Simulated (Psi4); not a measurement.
# FNO-CCSD/6-311+G(d,p) (density fitting, density fitting for correlation, occ tolerance 1e-05) run of CH3F (SMILES CF)

What is the energy difference between two shapes of CH3F at FNO-CCSD/6-311+G** (density fitting, density fitting for correlation, occ tolerance 1e-05)? 

Program for the calculation: Psi4 1.11.

5 further runs of the same task are left out: 3 that didn't finish, 2 set aside as unsound or not needed.

**What is known from experiment.**

The species is fluoromethane, a symmetric top of C₃ᵥ symmetry, and most of the values are compiled ones from reference works. The compiled geometry has a C–F bond of 1.383 Å, a C–H bond of 1.100 Å and an H–C–H angle of 110.6° [6]; a rounded C–F length of 139 pm is also tabulated [10]. Hard X-ray diffraction on the fluid near and above its critical point gave a C–F distance of 1.416 ± 0.008 Å, independent of density [9]. This distance, called an equilibrium one in the source, comes from a Debye-equation fit with a separate displacement parameter [9]. It exceeds the compiled 1.383 Å by 0.033 Å, about four times its stated uncertainty, and is unusually long for this molecule, so it is a poor reference for the free-molecule geometry. The rotational constant B, perpendicular to the symmetry axis, is 25536.12 MHz [8]. An older microwave value of 0.851204 cm⁻¹ [7] is about 0.07% lower on conversion; the former is preferred because it matches the well-established ground-state constant.

The C–F stretch ν₃ of the isolated monomer lies at 1048.6 cm⁻¹ in the infrared [13]. An older compiled value puts the CH₃ deformation ν₂ at 1468 cm⁻¹ [14], but this figure is closer to the degenerate deformation ν₅, which lies slightly above ν₂, so the assignment is doubtful. The electric dipole moment is given as 6.19 × 10⁻³⁰ C m [1], 1.85 D [2] and 1.858 D [3], which agree to within 0.01 D. The mean static polarisability, from the dielectric constant, is 3.30 × 10⁻⁴⁰ C² m² J⁻¹ [1].

Photoelectron spectroscopy gives an adiabatic ionisation energy of 12.54 eV and a vertical one of 13.05 eV for the 2e orbital [4]; another compilation has 12.47 eV for the first ionisation energy [5]. The vertical value is the one to set beside a calculation at the fixed geometry of the neutral molecule. Core-level binding energies from X-ray photoelectron spectroscopy are 293.6 ± 0.2 eV for C 1s and 692.4 ± 0.2 eV for F 1s [11]. The proton affinity is 598.9 kJ/mol [12], and the C–F bond strength, for dissociation into CH₃ and F, is 460 kJ/mol [10]. Relative to a static calculation, anharmonicity lowers the C–F stretch by roughly 20–30 cm⁻¹, zero-point energy lowers the bond strength by roughly 25 kJ/mol, and the dielectric polarisability includes a positive vibrational part beyond the electronic one.

The compiled ¹H NMR shifts of the methyl protons are 4.26 ppm [18], 4.3 ppm [17] and 4.5 ppm [16], and the geminal ²J(H–H) coupling is −9.6 Hz [15]; these are suited only to coarse comparison.

Sources

[1] a printed reference work, on molecular polarisabilities and hyperpolarisabilities of small molecules
[2] a printed reference work, on gas-phase electric dipole moments of small molecules
[3] a printed reference work, on permittivity and dipole moments of gases
[4] a printed reference work, on ionization energies of small gas-phase molecules
[5] a printed reference work, on gas-phase proton affinities and ionisation energies
[6] a printed reference work, on calculated and experimental geometries of small molecules
[7] a printed reference work, on microwave rotational spectroscopy of symmetric top molecules
[8] a printed reference work, on rotational energy levels of symmetric rotor molecules
[9] "The structure of fluid trifluoromethane and methylfluoride" (2000, arXiv:cond-mat/0006157)
[10] a printed reference work, on naming, properties and preparation of alkyl halides
[11] a printed reference work, on core-level binding energies of small gas molecules
[12] a printed reference work, on gas-phase proton affinities of small molecules
[13] a printed reference work, on infrared predissociation spectroscopy of size-selected molecular clusters
[14] a printed reference work, on photoelectron spectra of fluoromethanes and halogenated ethane
[15] a printed reference work, on geminal proton coupling constants in NMR spectroscopy
[16] a printed reference work, on proton NMR chemical shifts of organic groups
[17] a printed reference work, on proton NMR shifts, units and azeotrope tables
[18] a printed reference work, on proton NMR chemical shifts and substituent effects

This is context; the session makes no direct comparison.

## Step 1: The structure to begin with

The species is CH3F (5 atoms), meant as a singlet with charge 0. SMILES: `CF`. The shape is that of a PBE0-D4/def2-TZVP optimisation.

Bond lengths: C1–F2 1.376 Å, C1–H3 1.092 Å, C1–H4 1.092 Å, C1–H5 1.092 Å. Angles: F2–C1–H3 109.1°, F2–C1–H4 109.1°, F2–C1–H5 109.1°, H3–C1–H4 109.9°, H3–C1–H5 109.9°, H4–C1–H5 109.9°.

## Step 2: The energy at FNO-CCSD/6-311+G(d,p) (density fitting, density fitting for correlation, occ tolerance 1e-05)

The input, job.py:

```python
import psi4

psi4.set_memory(1600000000)
psi4.set_num_threads(1)
psi4.set_output_file('ch3f.out', False)

geom = psi4.geometry("""
0 1
C     -0.09580911     0.06217199     0.01473986
F      2.06754935    -1.34265041    -0.31860782
H     -1.73609139    -1.18466931    -0.10960412
H     -0.19804330     1.50422200    -1.45886857
H     -0.03741658     0.96092573     1.87215167
units au
""")

psi4.set_options({
    'basis': '6-311+G**',
    'freeze_core': True,
    'cc_type': 'df',
    'scf_type': 'df',
    'occ_tolerance': 1e-05,
})

energy_value, wavefunction = psi4.energy("fno-ccsd", molecule=geom, return_wfn=True)
print(f'fno-ccsd energy: {energy_value:.10f} Eh')
```

On the command line:

```sh
$ python job.py
```

ch3f.out:

```text
[...]
  Running in c1 symmetry.
[...]
  Nuclear repulsion =   37.451250130287569
[...]
  Multiplicity = 1
[...]
  Nalpha       = 9
  Nbeta        = 9
[...]
    Number of basis functions: 62
[...]
   @DF-RHF iter   1:  -139.04720469597018   -5.89598e-01   4.28668e-03 ADIIS/DIIS
[...]
   @DF-RHF iter  10:  -139.08278600444410   -3.24007e-12   3.58589e-09 DIIS
[...]
    Orbital Energies [Eh]
    ---------------------
    Doubly Occupied:
       1A    -26.279435     2A    -11.309599     3A     -1.591395
       4A     -0.956493     5A     -0.697920     6A     -0.697906
       7A     -0.677922     8A     -0.531212     9A     -0.531187
[...]
  @DF-RHF Final Energy:  -139.08278600444410
   => Energetics <=
    Nuclear Repulsion Energy =             37.4512501302875691
    One-Electron Energy =                -266.5219356511200886
    Two-Electron Energy =                  89.9878995163884099
    Total Energy =                       -139.0827860044441024
[...]
 Multipole Moments:
 ------------------------------------------------------------------------------------
     Multipole            Electronic (a.u.)      Nuclear  (a.u.)        Total (a.u.)
 ------------------------------------------------------------------------------------
 L = 1.  Multiply by 2.5417464519 to convert [e a0] to [Debye]
 Dipole X            :          2.3395432           -3.0609235           -0.7213804
 Dipole Y            :         -1.5194143            1.9878344            0.4684200
 Dipole Z            :         -0.3604756            0.4716312            0.1111556
 Magnitude           :                                                    0.8672731
[...]
      * MP2 total energy:                  -139.447094146744
[...]
      * CCSD total energy:                 -139.465309492398
[...]
```

Standard output:

```text
fno-ccsd energy: -139.4653094924 Eh
```

Wall time 2.5 s (1 thread of Intel Xeon 6975P-C (Granite Rapids), shared host); peak memory 0.21 GiB.

## Step 3: The distorted shape, same level

The input, ch3f.xyz:

```xyz
5
CH3F
C      0.021537    -0.093686     0.067524
F      1.294838    -0.643457    -0.181496
H     -0.841469    -0.524061    -0.077670
H      0.013082     0.686016    -0.718364
H      0.098971     0.368885     1.000660
```

The input, calc.py:

```python
import psi4

psi4.set_memory(1600000000)
psi4.set_num_threads(1)
psi4.set_output_file('run.log', False)

with open('ch3f.xyz') as f:
    atoms = ''.join(f.readlines()[2:])
mol = psi4.geometry('0 1\n' + atoms + '')

psi4.set_options({
    'basis': '6-311+G**',
    'freeze_core': True,
    'cc_type': 'df',
    'scf_type': 'df',
    'occ_tolerance': 1e-05,
})

E = psi4.energy('fno-ccsd')
print(f'total energy {E:.8f} hartree = {E * 27.211386:.5f} eV')
for k, v in sorted(psi4.core.scalar_variables().items()):
    print(f'{k:45s} {v:18.10f}')
```

On the command line:

```sh
$ python calc.py
```

run.log:

```text
[...]
  Running in c1 symmetry.
[...]
  Nuclear repulsion =   37.513314269471884
[...]
  Multiplicity = 1
[...]
  Nalpha       = 9
  Nbeta        = 9
[...]
    Number of basis functions: 62
[...]
   @DF-RHF iter   1:  -139.01778302558327   -5.53338e-01   4.36289e-03 DIIS/ADIIS
[...]
   @DF-RHF iter  11:  -139.05421198879179   -1.10845e-12   2.24805e-09 DIIS
[...]
    Orbital Energies [Eh]
    ---------------------
    Doubly Occupied:
       1A    -26.277121     2A    -11.296042     3A     -1.577971
       4A     -0.980133     5A     -0.710380     6A     -0.693142
       7A     -0.667618     8A     -0.554648     9A     -0.518389
[...]
  @DF-RHF Final Energy:  -139.05421198879179
   => Energetics <=
    Nuclear Repulsion Energy =             37.5133142694718842
    One-Electron Energy =                -266.5841643282961968
    Two-Electron Energy =                  90.0166380700325277
    Total Energy =                       -139.0542119887917920
[...]
 Multipole Moments:
 ------------------------------------------------------------------------------------
     Multipole            Electronic (a.u.)      Nuclear  (a.u.)        Total (a.u.)
 ------------------------------------------------------------------------------------
 L = 1.  Multiply by 2.5417464519 to convert [e a0] to [Debye]
 Dipole X            :          2.3702725           -3.2305470           -0.8602745
 Dipole Y            :         -1.4631792            1.8086089            0.3454297
 Dipole Z            :         -0.3415278            0.4966311            0.1551033
 Magnitude           :                                                    0.9399207
[...]
      * MP2 total energy:                  -139.419228450965
[...]
      * CCSD total energy:                 -139.436930239732
[...]
```

The script printed:

```text
total energy -139.43693024 hartree = -3794.27213 eV
CC D1 DIAGNOSTIC                                    0.0251993511
CC T1 DIAGNOSTIC                                    0.0107059121
CCSD CORRELATION ENERGY                            -0.3827182509
CCSD DOUBLES ENERGY                                -0.3827182509
CCSD ITERATIONS                                    14.0000000000
CCSD OPPOSITE-SPIN CORRELATION ENERGY              -0.3028389229
CCSD SAME-SPIN CORRELATION ENERGY                  -0.0798793280
CCSD SINGLES ENERGY                                 0.0000000000
CCSD TOTAL ENERGY                                -139.4369302397
CURRENT CORRELATION ENERGY                         -0.3827182509
CURRENT ENERGY                                   -139.4369302397
CURRENT REFERENCE ENERGY                         -139.0542119888
DD SOLVATION ENERGY                                 0.0000000000
HF KINETIC ENERGY                                 139.1732392035
HF POTENTIAL ENERGY                              -278.2274511923
HF TOTAL ENERGY                                  -139.0542119888
HF VIRIAL RATIO                                     1.9991447550
MP2 CORRELATION ENERGY                             -0.3650164622
MP2 DOUBLES ENERGY                                 -0.3650164622
MP2 OPPOSITE-SPIN CORRELATION ENERGY               -0.2764599600
MP2 SAME-SPIN CORRELATION ENERGY                   -0.0885565021
MP2 SINGLES ENERGY                                  0.0000000000
MP2 TOTAL ENERGY                                 -139.4192284510
NAUX (CC)                                         302.0000000000
NAUX (SCF)                                        298.0000000000
NUCLEAR REPULSION ENERGY                           37.5133142695
ONE-ELECTRON ENERGY                              -266.5841643283
PCM POLARIZATION ENERGY                             0.0000000000
PE ENERGY                                           0.0000000000
SCF ITERATION ENERGY                             -139.0542119888
SCF ITERATIONS                                     11.0000000000
SCF TOTAL ENERGY                                 -139.0542119888
TWO-ELECTRON ENERGY                                90.0166380700
```

It took 2.4 s on 1 thread of Intel Xeon 6975P-C (Granite Rapids), shared host; peak memory 0.2 GiB.

## Step 4: Outcome

Level: FNO-CCSD/6-311+G** (density fitting, density fitting for correlation, occ tolerance 1e-05), 2 core orbitals frozen.

```
                                                    quantity          value
                                   first shape: total energy  -139.46531 Eh
            first shape: HOMO energy (Hartree–Fock orbitals)      -14.45 eV
            first shape: LUMO energy (Hartree–Fock orbitals)        1.90 eV
          first shape: HOMO–LUMO gap (Hartree–Fock orbitals)       16.36 eV
    first shape: correlation energy (2 core orbitals frozen)     -382.5 mEh
                                  first shape: T1 diagnostic          0.010
                               distorted shape: total energy  -139.43693 Eh
        distorted shape: HOMO energy (Hartree–Fock orbitals)      -14.11 eV
        distorted shape: LUMO energy (Hartree–Fock orbitals)        1.84 eV
      distorted shape: HOMO–LUMO gap (Hartree–Fock orbitals)       15.95 eV
distorted shape: correlation energy (2 core orbitals frozen)     -382.7 mEh
                              distorted shape: T1 diagnostic          0.011
                      energy change with the atoms displaced       0.772 eV
```

**Reading.** With the atoms displaced the energy rises by 0.77 eV (17.8 kcal/mol). The first shape isn't relaxed at this level, so the change isn't measured from a minimum.
